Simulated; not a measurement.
# CH4S: small, medium and large basis sets

Aim: see how fast density functionals and correlated methods converge with the basis set for CH4S.

Method: one geometry, several basis sets; program: unnamed code, Gaussian basis.

The runs, in order: PBE0-D4/def2-SVP; ωB97M-V/def2-SVP; PBE0-D4/def2-QZVPP; ωB97M-V/def2-QZVPP; CCSD(T)/cc-pV(D+d)Z; CCSD(T)/cc-pV(T+d)Z; CCSD(T)/cc-pV(Q+d)Z; the functionals' def2-TZVPP values are taken from earlier runs.

### 1 The geometry

An earlier PBE0-D4 in a triple-zeta def2 set relaxation fixed the geometry.

SMILES `CS`, 6 atoms, charge 0, spin multiplicity 1.

Atoms are counted from 1 here; the program's logs count them from 0.

Bond lengths: C1–S2 1.806 Å, C1–H3 1.089 Å, C1–H4 1.090 Å, C1–H5 1.089 Å, S2–H6 1.342 Å. Angles: S2–C1–H3 111.5°, S2–C1–H4 106.2°, S2–C1–H5 111.5°, H3–C1–H4 108.6°, H3–C1–H5 110.3°, H4–C1–H5 108.6°, C1–S2–H6 97.1°.

### 2 PBE0-D4 in def2-SVP

in.yaml reads:

```yaml
crystal:
  periodic: [false, false, false]
  atoms:
    - {symbol: C, position_ang: [-0.144726, -0.282396, -0.375086]}
    - {symbol: S, position_ang: [0.565118, 0.041781, 1.253919]}
    - {symbol: H, position_ang: [-1.183620, 0.040448, -0.429978]}
    - {symbol: H, position_ang: [-0.109401, -1.363233, -0.511793]}
    - {symbol: H, position_ang: [0.439055, 0.186598, -1.166150]}
    - {symbol: H, position_ang: [0.433563, 1.376810, 1.229078]}
basis:
  gaussian: {orbitals: def2-SVP}
hamiltonian: {xc: pbe0, dispersion: d4}
output: {orbitals: {seedname: orbitals}}
```

Command:

```sh
> dft run in.yaml --threads 4 --pin off --events-out ev --progress --plain --max-ram 10444MiB
```

After this run come: ωB97M-V in def2-SVP; PBE0-D4 in def2-QZVPP; ωB97M-V in def2-QZVPP; CCSD(T) in cc-pV(D+d)Z; CCSD(T) in cc-pV(T+d)Z; CCSD(T) in cc-pV(Q+d)Z.

Before running them: what should the planned runs give, taken together? Wanted: MP2 correlation recovered, cc-pV(D+d)Z; MP2 correlation recovered, cc-pV(T+d)Z; MP2 correlation recovered, cc-pV(Q+d)Z; CCSD(T) limit from def2 sets; PBE0-D4: double and triple zeta above quadruple; ωB97M-V: double and triple zeta above quadruple.

**Answer**, as computed:

| quantity | value |
| --- | --- |
| MP2 correlation recovered, cc-pV(D+d)Z | 70.1 % |
| MP2 correlation recovered, cc-pV(T+d)Z | 88.8 % |
| MP2 correlation recovered, cc-pV(Q+d)Z | 95.3 % |
| CCSD(T) limit from def2 sets (earlier runs) less the limit of this series | -56 meV |
| PBE0-D4: double and triple zeta above quadruple | 5.48, 0.41 eV |
| ωB97M-V: double and triple zeta above quadruple | 5.55, 0.40 eV |

PBE0-D4 gains 5.08 eV from double to triple zeta, then 0.41 eV more. Correlation climbs from 70 % (cc-pV(D+d)Z) to 95 % (cc-pV(Q+d)Z) of the limit; Hartree-Fock is 0.053 eV from its own by then. A limit from the def2 sets, made apart, differs by 56 meV, a least measure of the doubt on such a limit. These are total energies; as a rule much of such shifts cancels in differences, which this series doesn't test. The LUMO of ωB97M-V is positive and keeps falling with the basis (3.05 to 1.61 eV): an unbound level that the basis holds in place.

**Sources of the measured values.**

The best-established values are the rotational constants of the main isotopologue, CH₃³²SH, from a global fit to the torsional states vₜ = 0, 1 and 2: A = 3.4279249 ± 0.0000017, B = 0.4320294 ± 0.0000032 and C = 0.4132203 ± 0.0000021 cm⁻¹ [1]. The work includes millimetre and submillimetre spectra of the gas, taken at room temperature and 20–40 µbar [1]. The constants belong to the rho-axis system, so calculated principal-axis values of A and B must be transformed before comparison; C is unaffected by that rotation.

The same fit gives the threefold term of the methyl torsional barrier as V₃ = 441.69136 ± 0.00024 cm⁻¹, and an earlier fit printed beside it is lower by about 0.25 cm⁻¹ [1]. A compiled value is 443.029 ± 0.07 cm⁻¹ [2]. These differences exceed the fitting errors, perhaps because V₃ depends on the other terms in the torsional model.

Reference works give a first ionisation potential of 9.440 ± 0.005 eV [3], a proton affinity of 773.4 kJ/mol [6] and a total dipole moment of 1.52 D [7]. The standard enthalpy of formation of the gas is listed as −22.34 [4] and −22.3 kJ/mol [5], which agree within rounding. Relative to a static calculation, zero-point motion lowers the proton affinity by roughly 20 kJ/mol and normally leaves B and C slightly below their equilibrium values.

The compiled bond lengths are old microwave results: C–S 1.8170 ± 0.0002 Å and S–H 1.3298 ± 0.004 Å [9]. The narrow C–S uncertainty does not cover the difference between effective and equilibrium structures. The C–H length of 1.1045 ± 0.002 Å [9] is doubtful, being longer than is usual for a methyl C–H bond. Also doubtful for the free molecule is the methyl proton shift of 2.00 ppm [8], since such shifts are commonly tabulated for solutions.

Sources

[1] "Rotational spectroscopy of methyl mercaptan CH$_3$$^{32}$SH at millimeter and submillimeter wavelengths" (2019, arXiv:1908.07790)
[2] a printed reference work, on internal rotation barriers of small gas-phase molecules
[3] a printed reference work, on ionization potentials of molecular species
[4] a printed reference work, on thermodynamic data of sulfur compounds
[5] a printed reference work, on standard thermodynamic properties of carbon compounds
[6] a printed reference work, on gas-phase proton affinities of small molecules
[7] a printed reference work, on selected electric dipole moments of small molecules
[8] a printed reference work, on organic acidities, proton shifts and infrared bands
[9] a printed reference work, on bond lengths and angles of small carbon compounds

Time and hardware: 9 of the runs behind this (inputs of 6 atoms) took 0.2 to 12 s of wall time each (median 0.8 s), on 4 threads of Intel Xeon 6975P-C. Of these: PBE0-D4/def2-SVP single point, 0.2 s; PBE0-D4/def2-TZVPP single point, 0.35 s; wB97M-V/def2-SVP single point, 0.5 s; wB97M-V/def2-TZVPP single point, 1.1 s; CCSD(T)/cc-pV(T+d)Z single point, 1.2 s; CCSD(T)/cc-pV(Q+d)Z single point, 12 s. This isn't a like-for-like benchmark. The hosts were shared with other jobs. The program was a development build.
